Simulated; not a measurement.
# Tin, alpha-Sn (diamond) under r²SCAN: convergence with the Gaussian smearing

How small must the Gaussian smearing width be for energy and pressure to settle? The geometry was relaxed under r²SCAN beforehand and stays fixed; 7 values are run, from 0.01 to 1.0 eV. Wanted are the values from which on the energy stays within 10 and 1 meV/atom, and the pressure within 0.5 GPa, of the narrowest run. Within the series other settings stay, but some runs also write fields, which adds to their time. Spin polarisation is left out.

Method: DFT r²SCAN, plane waves with PAW, scalar-relativistic.

### Step 1. The starting structure

Symmetry: Fd-3m, No. 227, cubic system. Conventional cell: a = 6.568 Å, b = 6.568 Å, c = 6.568 Å, α = 90.00°, β = 90.00°, γ = 90.00°. Sn (site symmetry -43m) is surrounded by 4 Sn at 2.84 Å.

Structure file:

```cif
data_structure
_symmetry_space_group_name_H-M 'Fd-3m:1'
_symmetry_Int_Tables_number 227
_cell_length_a 6.5681
_cell_length_b 6.5681
_cell_length_c 6.5681
_cell_angle_alpha 90.000
_cell_angle_beta 90.000
_cell_angle_gamma 90.000
_cell_volume 283.35
loop_
_atom_site_label
_atom_site_type_symbol
_atom_site_symmetry_multiplicity
_atom_site_Wyckoff_symbol
_atom_site_fract_x
_atom_site_fract_y
_atom_site_fract_z
_atom_site_occupancy
Sn1 Sn 8 a 0.50000 0.00000 0.50000 1
```

### Step 2. With a width of 0.01 eV

The run at 0.01 eV.

Contents of input.yaml:

```yaml
crystal:
  lattice:
    - [0.0, 3.2840539893, 3.2840539893]
    - [3.2840539893, 0.0, 3.2840539893]
    - [3.2840539893, 3.2840539893, 0.0]
  atoms:
    - { symbol: Sn, position: [0.5, 0.5, 0.5] }
    - { symbol: Sn, position: [0.75, 0.75, 0.75] }
hamiltonian:
  xc: r2scan
  pseudopotentials:
    kind: paw
    paw:
      Sn: "pseudopotentials/Sn.paw"
basis:
  ecutwfc: 500
  fft_grid_basis: typed
kpoints:
  mp_grid: { grid: [8, 8, 8], shift: [0, 0, 0] }
magnetization:
  spin_polarized: false
scf:
  occupations: { method: gaussian, width: 0.01 }
  lower_state_search: "off"
output:
  stress: true
```

Started as:

```bash
$ dft run input.yaml --threads 2 --pin off --max-ram 5120MiB --backend cpu --events-out ev --progress --plain --runs-dir out
```

### Step 3. With a width of 0.03 eV

The run at 0.03 eV.

input.yaml: that of step 2 with these lines changed.

```diff
@@ -22,3 +22,3 @@
 scf:
-  occupations: { method: gaussian, width: 0.01 }
+  occupations: { method: gaussian, width: 0.03 }
   lower_state_search: "off"
@@ -26 +26,5 @@
   stress: true
+  write_density: true
+  write_potential: true
+  elf: true
+  volumetric_format: npy
```

### Step 4. With a width of 0.1 eV

The run at 0.1 eV.

input.yaml: that of step 3 with these lines changed.

```diff
@@ -22,3 +22,3 @@
 scf:
-  occupations: { method: gaussian, width: 0.03 }
+  occupations: { method: gaussian, width: 0.1 }
   lower_state_search: "off"
```

### Step 5. With a width of 0.2 eV

The run at 0.2 eV.

input.yaml: that of step 4 with these lines changed.

```diff
@@ -22,3 +22,3 @@
 scf:
-  occupations: { method: gaussian, width: 0.1 }
+  occupations: { method: gaussian, width: 0.2 }
   lower_state_search: "off"
@@ -26,5 +26 @@
   stress: true
-  write_density: true
-  write_potential: true
-  elf: true
-  volumetric_format: npy
```

### Step 6. With a width of 0.3 eV

The run at 0.3 eV.

input.yaml: that of step 5 with these lines changed.

```diff
@@ -22,3 +22,3 @@
 scf:
-  occupations: { method: gaussian, width: 0.2 }
+  occupations: { method: gaussian, width: 0.3 }
   lower_state_search: "off"
```

### Step 7. With a width of 0.6 eV

The run at 0.6 eV.

input.yaml: that of step 6 with these lines changed.

```diff
@@ -22,3 +22,3 @@
 scf:
-  occupations: { method: gaussian, width: 0.3 }
+  occupations: { method: gaussian, width: 0.6 }
   lower_state_search: "off"
```

### Step 8. With a width of 1.0 eV

The run at 1.0 eV.

input.yaml: that of step 7 with these lines changed.

```diff
@@ -22,3 +22,3 @@
 scf:
-  occupations: { method: gaussian, width: 0.6 }
+  occupations: { method: gaussian, width: 1.0 }
   lower_state_search: "off"
@@ -26 +26,5 @@
   stress: true
+  write_density: true
+  write_potential: true
+  elf: true
+  volumetric_format: npy
```

(Steps that only read results are left out.)

Before running it: what results should come out?

As calculated:

```
                                           quantity                       value
       E(σ → 0) stays within 10 meV/atom of 0.01 eV                up to 0.6 eV
                   E(σ → 0) stays within 1 meV/atom                up to 0.3 eV
                      pressure stays within 0.5 GPa                up to 1.0 eV
                                pressure at 0.01 eV                   -0.04 GPa
energy of a separate run on a finer mesh (14×14×14)  -4.0 meV/atom from 0.01 eV
```

In words: The far end, 1.0 eV, lies +18.1 meV/atom and +0.5 GPa from the yardstick. Over the range F shifts by -34.5 meV/atom, while E(σ → 0) shifts by +18.1. In theory F falls as the square of the width under this scheme, but here the ratio is not steady: the mesh at narrow widths, or a density of states that varies over the wide ones, can both cause that. The mesh (8×8×8) is fixed, so the narrowest widths carry a k-point error of their own. The yardstick itself is unsettled by 4.0 meV/atom against the finer mesh, so the thresholds above hold only within this series, and wider smearing, which averages over more states, can land nearer the fine-mesh value than the narrowest does. The cell taken over is 4 % larger than the measured one (34.19 Å³/atom, COD).

**Sources of the measured values.**

Gray tin (α-Sn): measured properties of the diamond-structure phase

In gray tin each atom is bound covalently to four tetrahedral neighbours in the diamond structure (Fd-3m), and reference works give a cubic lattice constant of 6.4892 Å at room temperature [4] and a density of 5.75 g/cm³ [7]. This open structure is the stable one only below the transition to metallic white tin at 286.2 K, so gray tin at room temperature is metastable.

The two phases lie close in energy. Forming gray tin from white tin at the transition has a compiled enthalpy of −2.25 kJ/mol [2]. That figure includes the thermal and zero-point energies of both phases, whose difference is not negligible beside so small a quantity, and it should not be equated with a static energy difference.

The lattice vibrations were measured on a bulk crystal at 90 K by inelastic neutron scattering, and the frequencies are quoted here from a compilation. The optical mode at Γ lies at 6.00 ± 0.06 THz [1]. At X the modes are TA 1.25 ± 0.06, LA/LO 4.67 ± 0.06 and TO 5.51 ± 0.08 THz; at L they are TA 1.00 ± 0.04, LA 4.15 ± 0.04, LO 4.89 ± 0.08 and TO 5.74 ± 0.12 THz [1]. The compiled molar heat capacity at constant pressure is 19.09 J/(mol K) at 100 K [1] and 25.656 J/(mol K) at the transition [2]. A compiled standard entropy of 44.8 J/(mol K) [8] is slightly above the usual value, near 44.

The bonding leaves no gap between filled and empty states: the compiled band gap at 300 K is 0.0 eV [6], as expected of a zero-gap semimetal. The light electron at Γ8 has a density-of-states mass of 0.0236 ± 0.0002 m₀ at 1.3 K [10]. Interband magnetoreflection gives hole masses of 0.195 m₀ at Γ8 and 0.058 m₀ at Γ7 [10]. Infrared reflectance at room temperature gives a high-frequency dielectric constant of 24 [9].

At higher energies, reflectance shows a valence-band splitting of 0.47 eV in the E1 peak [14]. The same compilation places the X4 to X1 transition at 3.5 eV at room temperature [14], but this is an old assignment of the E2 peak, and the number is safer as a peak position than as a level separation at X.

One value comes from a strained film. For 20 nm of α-Sn grown by molecular-beam epitaxy on InSb(100), under about 0.22 % in-plane compression, conversion electron Mössbauer spectroscopy at room temperature gives a ¹¹⁹Sn isomer shift of 2.13 ± 0.01 mm/s relative to SnO₂ [5]. The α-Sn peak dominates the spectra, with a small SnO₂ peak beside it [5].

Some values filed under gray tin belong to white tin and are no test of the diamond structure. Among them are the superconducting critical temperature of 3.722 ± 0.001 K [13], the resistivity of 11.4 × 10⁻⁶ Ω cm at 20 °C [11] and the sublimation enthalpy of 301.2 ± 1.7 kJ/mol at 298.15 K [3]. A linear expansion coefficient of 21.2 × 10⁻⁶ /K at room temperature [12] probably belongs there too, since gray tin expands far less.

Sources

[1] a printed reference work, on heat capacities and phonon frequencies of group IV semiconductors
[2] a printed reference work, on thermodynamic properties of polymorphic elements and minerals
[3] a printed reference work, on standard thermochemical values of elements and compounds
[4] a printed reference work, on crystal structure and properties of common semiconductors
[5] "Structural and electronic properties of the pure and stable elemental 3D topological Dirac semimetal $\alpha$-Sn" (2019, arXiv:1912.01470)
[6] a printed reference work, on band gaps and properties of common semiconductors
[7] a printed reference work, on properties of elemental and III-V semiconductors
[8] a printed reference work, on standard thermodynamic properties of inorganic and organic substances
[9] a printed reference work, on dielectric, optical and structural data of semiconductors
[10] a printed reference work, on effective masses and transport in group IV semiconductors
[11] a printed reference work, on electrical resistivities of metals, alloys and insulators
[12] a printed reference work, on dielectric and thermal expansion data for electronic materials
[13] a printed reference work, on critical temperatures and properties of superconducting elements
[14] a printed reference work, on interband reflectance and modulation spectroscopy of semiconductors

Time and hardware: 8 timed runs behind this (inputs of 2 atoms) took 3.2 to 9.2 s of wall time each (median 3.7 s), on 2 threads of Arm Neoverse V1. The hosts were shared, and the program was a development build.
